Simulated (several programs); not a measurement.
# BaS (Fm-3m) from semi-empirical methods to plane-wave DFT

Measured values to be reproduced:
- volume: 32.58 Å³ an atom (from the lattice constants; cubic cell edge; 294.15 K; a printed reference work on lattice parameters of rock-salt type crystals)

A 2-atom cell of BaS started from a crystallographic database, relaxed with r2SCAN in the unnamed code, was computed with several methods. It is cubic, Fm-3m (No. 225); conventional cell a = 6.424 Å, 33.14 Å³ an atom. Ba is surrounded by 6 S at 3.21 Å; S is surrounded by 6 Ba at 3.21 Å. Spin-unpolarised throughout.

```
Ba S
1.0
     0.00000    3.21191    3.21191
     3.21191    0.00000    3.21191
     3.21191    3.21191    0.00000
Ba S
1 1
Cartesian
  0.0000 0.0000 0.0000
  3.2119 3.2119 3.2119
```

Gaps and times are for a single point on this cell; volume and bulk modulus come from each method's own relaxation or energy curve at fixed shape. Times are rough, from shared hosts (Arm Neoverse V1; Intel Xeon Platinum 8259CL CPU @ 2.50GHz; NVIDIA H100 80GB HBM3). A dagger marks a closed or tiny gap in a crystal that DFT finds insulating: a failure of the method or a wrong SCF state. PM7 (MOPAC), GFN2-xTB (tblite) treat a cluster of cells at its zone centre, which samples few k points: where these miss a band edge, the gap comes out too large for that reason alone. Gaps from k meshes are read at a limited set of points (mesh, symmetry points, PBE's band edges), so each method's own least gap may be somewhat smaller. xTB and the PM methods were fitted mostly to molecules, and can miss a solid's gap by electronvolts. Minimal bases can be far off for gaps. PBE/DZVP lies far from plane-wave PBE here, an effect of basis or sampling. Times of the plane-wave ladder aren't listed, since it ran on unlike processors and cards. GLLB-SC's gap includes the derivative discontinuity. G0W0 is at finite bands, cutoff and mesh. d marks a direct gap, i an indirect one (no mark: not told apart), a dash a value that wasn't computed or didn't pass its checks.

| method | kind | gap (eV) | own volume (Å³/atom) | bulk modulus (GPa) | atoms computed | processor time |
| --- | --- | --- | --- | --- | --- | --- |
| PBEsol | semilocal | – | 31.76 | – | 2 | – |
| light PBE (260 eV and a coarse mesh) | light plane-wave | 2.23 i | – | – | 2 | 0.69 s |
| PBE | semilocal | 2.23 i | 33.21 | 42 | 2 | – |
| LDA | semilocal | 2.03 i | 30.84 | – | 2 | – |
| PM7 (MOPAC) | semi-empirical | 0.75† | – | – | cluster | – |
| PBE/SZV (CP2K) | small basis | 0.00† | – | – | 2 | – |
| r2SCAN | semilocal | 2.58 i | 33.14 | 45 | 2 | – |
| GFN2-xTB (tblite) | tight binding | 0.00† | – | – | cluster | – |
| GLLB-SC (GPAW) | model potential | 4.56 | – | – | 2 | – |
| PBE/DZVP (CP2K) | small basis | 2.75 i | 33.96 | 42 | 2 | – |
| PBE/single zeta (GPAW) | small basis | 2.16 i | – | – | 2 | – |
| PBE+SOC | semilocal | 2.19 i | – | – | 2 | – |
| G0W0@r2SCAN (180 eV screening cutoff) | many-body | 3.74 | – | – | 2 | – |
| G0W0@PBE (260 eV screening cutoff) | many-body | 3.55 | – | – | 2 | – |
| G0W0@LDA (140 eV screening cutoff) | many-body | 3.41 | – | – | 2 | – |
| G0W0@PBE0 (180 eV screening cutoff) | many-body | 4.19 | – | – | 2 | – |
| G0W0@HSE06 (180 eV screening cutoff) | many-body | 3.98 | – | – | 2 | – |
| PBE0 | hybrid | 3.83 i | – | – | 2 | – |
| HSE06 | hybrid | 3.14 i | 32.91 | – | 2 | – |
| Hartree-Fock | exact exchange | 9.12 i | – | – | 2 | – |
| DDH-PBE0 | hybrid | 3.57 i | – | – | 2 | – |
| HSE06+SOC | hybrid | 3.09 i | – | – | 2 | – |
| r2SCANh | hybrid | 3.15 i | – | – | 2 | – |

Against HSE06 (3.14 eV) and with closed or daggered gaps left aside, the nearest gap at the points sampled is that of r2SCANh (+0.01 eV) and the farthest that of Hartree-Fock (+5.98 eV). HSE06 is only a yardstick of convenience, and nearness to it can be luck.

Volumes against r2SCAN's: PBEsol -4.1 %, PBE +0.2 %, LDA -6.9 %, PBE/DZVP (CP2K) +2.5 %, HSE06 -0.7 %.

Runs without a result: GFN1-xTB (tblite) (single point), PM6 (MOPAC) (single point).

Comparison with experiment:
- Volume, measured 32.58 Å³ an atom: PBEsol -2.5 %, PBE +2.0 %, LDA -5.3 %, r2SCAN +1.7 %, PBE/DZVP (CP2K) +4.3 %, HSE06 +1.0 %.
The calculations are for a static lattice; samples hold vibrations, temperature and, in optical gaps, excitons. A measured value is shown where most reports agree with it, and only for the quantities listed.

Only the rows marked +SOC include spin-orbit coupling.
